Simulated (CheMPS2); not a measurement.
# CH4S (SMILES CS): DMRG/ANO-RCC-MB (ground state)

Aim: the energy of CH4S. 

Program for the calculation: CheMPS2 1.8.12.

4 further runs of the same task are left out: 2 that didn't finish, 2 set aside as unsound or not needed.

**What is known from experiment.**

The best-established values are the rotational constants of the main isotopologue, CH₃³²SH, from a global fit to the torsional states vₜ = 0, 1 and 2: A = 3.4279249 ± 0.0000017, B = 0.4320294 ± 0.0000032 and C = 0.4132203 ± 0.0000021 cm⁻¹ [1]. The work includes millimetre and submillimetre spectra of the gas, taken at room temperature and 20–40 µbar [1]. The constants belong to the rho-axis system, so calculated principal-axis values of A and B must be transformed before comparison; C is unaffected by that rotation.

The same fit gives the threefold term of the methyl torsional barrier as V₃ = 441.69136 ± 0.00024 cm⁻¹, and an earlier fit printed beside it is lower by about 0.25 cm⁻¹ [1]. A compiled value is 443.029 ± 0.07 cm⁻¹ [2]. These differences exceed the fitting errors, perhaps because V₃ depends on the other terms in the torsional model.

Reference works give a first ionisation potential of 9.440 ± 0.005 eV [3], a proton affinity of 773.4 kJ/mol [6] and a total dipole moment of 1.52 D [7]. The standard enthalpy of formation of the gas is listed as −22.34 [4] and −22.3 kJ/mol [5], which agree within rounding. Relative to a static calculation, zero-point motion lowers the proton affinity by roughly 20 kJ/mol and normally leaves B and C slightly below their equilibrium values.

The compiled bond lengths are old microwave results: C–S 1.8170 ± 0.0002 Å and S–H 1.3298 ± 0.004 Å [9]. The narrow C–S uncertainty does not cover the difference between effective and equilibrium structures. The C–H length of 1.1045 ± 0.002 Å [9] is doubtful, being longer than is usual for a methyl C–H bond. Also doubtful for the free molecule is the methyl proton shift of 2.00 ppm [8], since such shifts are commonly tabulated for solutions.

Sources

[1] "Rotational spectroscopy of methyl mercaptan CH$_3$$^{32}$SH at millimeter and submillimeter wavelengths" (2019, arXiv:1908.07790)
[2] a printed reference work, on internal rotation barriers of small gas-phase molecules
[3] a printed reference work, on ionization potentials of molecular species
[4] a printed reference work, on thermodynamic data of sulfur compounds
[5] a printed reference work, on standard thermodynamic properties of carbon compounds
[6] a printed reference work, on gas-phase proton affinities of small molecules
[7] a printed reference work, on selected electric dipole moments of small molecules
[8] a printed reference work, on organic acidities, proton shifts and infrared bands
[9] a printed reference work, on bond lengths and angles of small carbon compounds

This is context; the session makes no direct comparison.

## (1) The molecule

CH4S has 6 atoms, charge 0, and is taken as a singlet. As SMILES, `CS`. Geometry: relaxed at GFN2-xTB.

Bond lengths: C1–S2 1.821 Å, C1–H3 1.086 Å, C1–H4 1.085 Å, C1–H5 1.086 Å, S2–H6 1.331 Å. Angles: C1–S2–H6 96.2°, S2–C1–H3 109.7°, S2–C1–H4 106.4°, S2–C1–H5 109.7°, H3–C1–H4 110.0°, H3–C1–H5 111.0°, H4–C1–H5 110.0°.

## (2) A single-point energy at DMRG/ANO-RCC-MB (ground state)

prepare.py reads:

```python
import numpy as np
from pyscf import ao2mo, gto, lo, mcscf, scf
from pyscf.tools import fcidump

mol = gto.M(atom="mol.xyz", basis="ano-rcc-mb", charge=0, verbose=4)
print("nao                            = %d" % (mol.nao))
mf = scf.RHF(mol)
mf.conv_tol = 1e-10
mf.max_cycle = 200
mf.kernel()
if not mf.converged:
    mf = mf.newton().run(mf.mo_coeff, mf.mo_occ)
print(f"E(SCF)                         = {mf.e_tot:.10f}")
mo = mf.mo_coeff.copy()
for a, b in ((6, 13), (13, 18)):
    if b - a > 1:
        mo[:, a:b] = lo.PM(mol, mo[:, a:b]).kernel()
mf.mo_coeff = mo
cas = mcscf.CASCI(mf, 12, 14)
h1, ecore = cas.get_h1eff()
fcidump.from_integrals("FCIDUMP", h1, cas.get_h2eff(), 12, 14, nuc=ecore, ms=0)
ci = mcscf.CASCI(mf, 12, (7, 7))
ci.fix_spin_(ss=0)
ci.fcisolver.conv_tol = 1e-10
ci.fcisolver.max_cycle = 200
ci.kernel()
print("exact diagonalisation          = %.10f" % (ci.e_tot))
```

chemps2.input reads:

```
FCIDUMP = FCIDUMP
GROUP = 0
MULTIPLICITY = 1
NELECTRONS = 14
IRREP = 0
EXCITATION = 0
SWEEP_STATES = 25, 50, 100, 100
SWEEP_ENERGY_CONV = 1e-05, 1e-05, 1e-05, 1e-07
SWEEP_MAX_SWEEPS = 4, 3, 2, 6
SWEEP_NOISE_PREFAC = 0.05, 0.05, 0.005, 0.0
SWEEP_DVDSON_RTOL = 1e-04, 1e-04, 1e-04, 1e-05
NOCC = 0
NACT = 12
NVIR = 0
MOLCAS_FIEDLER = TRUE
PRINT_CORR = TRUE
TMP_FOLDER = .
```

On the command line:

```console
python prepare.py && chemps2 --file=chemps2.input
```

Standard output:

```text
$ python prepare.py

[INPUT] verbose = 4
[INPUT] num. atoms = 6
[INPUT] num. electrons = 26
[INPUT] charge = 0
[INPUT] spin (= nelec alpha-beta = 2S) = 0
[INPUT] symmetry False subgroup None
[INPUT] Mole.unit = angstrom
[INPUT] Symbol           X                Y                Z      unit          X                Y                Z       unit  Magmom
[INPUT]  1 C     -0.147600000000  -0.292240000000  -0.383640000000 AA   -0.278923575986  -0.552253562643  -0.724974530428 Bohr   0.0
[INPUT]  2 S      0.566370000000   0.045410000000   1.257020000000 AA    1.070284185170   0.085812463316   2.375423533101 Bohr   0.0
[INPUT]  3 H     -1.177690000000   0.050770000000  -0.412920000000 AA   -2.225511559639   0.095941395344  -0.780305711355 Bohr   0.0
[INPUT]  4 H     -0.111630000000  -1.368700000000  -0.517730000000 AA   -0.210950127285  -2.586468146692  -0.978367906471 Bohr   0.0
[INPUT]  5 H      0.446400000000   0.196670000000  -1.149940000000 AA    0.843573742006   0.371652436918  -2.173071659682 Bohr   0.0
[INPUT]  6 H      0.424140000000   1.368100000000   1.207200000000 AA    0.801508438473   2.585334311017   2.281277377575 Bohr   0.0

nuclear repulsion = 56.4144824804289
number of shells = 8
number of NR pGTOs = 126
number of NR cGTOs = 18
basis = ano-rcc-mb
ecp = {}
CPU time:         0.54
nao                            = 18

******** <class 'pyscf.scf.hf.RHF'> ********
method = RHF
initial guess = minao
damping factor = 0
level_shift factor = 0
DIIS = <class 'pyscf.scf.diis.CDIIS'>
diis_start_cycle = 1
diis_space = 8
diis_damp = 0
SCF conv_tol = 1e-10
SCF conv_tol_grad = None
SCF max_cycles = 200
direct_scf = True
direct_scf_tol = 1e-13
[... 23 lines left out ...]
converged SCF energy = -437.319730747923
[... 138 lines left out ...]
***     Minimum energy           = -437.029957539566
[... 26 lines left out ...]
***     Maximum discarded weight = 7.72896976311857e-06
[... 13 lines left out ...]
***     Minimum energy           = -437.418261295328
[... 8 lines left out ...]
***     Maximum discarded weight = 4.58578479160064e-05
[... 14 lines left out ...]
***     Maximum discarded weight during the last sweep     = 4.58789034283153e-05
[... 12 lines left out ...]
***     Minimum energy           = -437.418403479671
[... 8 lines left out ...]
***     Maximum discarded weight = 5.12094271812655e-06
[... 14 lines left out ...]
***     Maximum discarded weight during the last sweep     = 5.20479239678496e-06
[... 12 lines left out ...]
***     Minimum energy           = -437.418446439656
[... 8 lines left out ...]
***     Maximum discarded weight = 6.47901716715854e-07
[... 14 lines left out ...]
***     Maximum discarded weight during the last sweep     = 6.65929261857557e-07
[... 12 lines left out ...]
***     Minimum energy           = -437.418450605016
[... 8 lines left out ...]
***     Maximum discarded weight = 7.23440487367761e-07
[... 14 lines left out ...]
***     Maximum discarded weight during the last sweep     = 7.23435191343941e-07
[... 61 lines left out ...]
   Columns 1 to 8

    0.051507    0.001199    0.002272    0.002089    0.001398    0.002088    0.000270   -0.051245
    0.001199    0.043446    0.000199    0.000161    0.001584    0.000161    0.000016   -0.001828
    0.002272    0.000199    0.037480    0.001575    0.000244    0.001574    0.000011   -0.003303
[... 8 lines of this table left out ...]
   -0.002615   -0.000174   -0.002030   -0.002039   -0.000322   -0.035554   -0.000389    0.002423

   Columns 9 to 12

   -0.001690   -0.002656   -0.002616   -0.002615
   -0.044319   -0.000270   -0.000174   -0.000174
   -0.000412   -0.035580   -0.002030   -0.002030
[... 8 lines of this table left out ...]
    0.000153    0.001352    0.001321    0.037875

--------------------------------------------------------
Singlet diradical correlation function = < d_i,up d_j,down > + < d_i,down d_j,up > - < d_i,up > * < d_j,down > - < d_i,down > * < d_j,up >
Hamiltonian index order is used!

   Columns 1 to 8

   -0.000044    0.001163    0.001930    0.001805    0.001456    0.001804    0.000120    0.004930
    0.001163   -0.000006    0.000167    0.000112    0.001629    0.000112    0.000019    0.000488
    0.001930    0.000167   -0.000016    0.001410    0.000198    0.001410    0.000006    0.000949
[... 8 lines of this table left out ...]
    0.000815    0.000074    0.000612    0.000595    0.000119    0.003141    0.000199    0.001959

   Columns 9 to 12

    0.000441    0.000843    0.000815    0.000815
    0.000799    0.000101    0.000074    0.000074
    0.000193    0.003199    0.000613    0.000612
[... 8 lines of this table left out ...]
    0.000090    0.001214    0.001173   -0.000013

--------------------------------------------------------
Two-orbital mutual information = 0.5 * ( s1(i) + s1(j) - s2(i,j) ) * ( 1 - delta(i,j) )
Hamiltonian index order is used!

   Columns 1 to 8

    0           0.003282    0.004552    0.004208    0.006470    0.004216    0.000991    0.073630
    0.003282    0           0.000446    0.000187    0.007809    0.000186    0.000490    0.001972
    0.004552    0.000446    0           0.003482    0.000352    0.003484    0.000011    0.004880
[... 8 lines of this table left out ...]
    0.003761    0.000119    0.002838    0.002764    0.000264    0.056335    0.000625    0.004836

   Columns 9 to 12

    0.001951    0.003898    0.003763    0.003761
    0.059980    0.000148    0.000119    0.000119
    0.000363    0.056640    0.002839    0.002838
[... 8 lines of this table left out ...]
    0.000165    0.002931    0.002795    0

--------------------------------------------------------
```

Run time: 25 s. Hardware: 1 thread of Arm Neoverse V2, shared host; peak memory 0.25 GiB.

## (3) Results

At DMRG/ANO-RCC-MB (ground state), 6 core orbitals frozen:

```
    quantity          value
total energy  -437.41845 Eh
```

The basis was made for a relativistic Hamiltonian, but the run is non-relativistic.
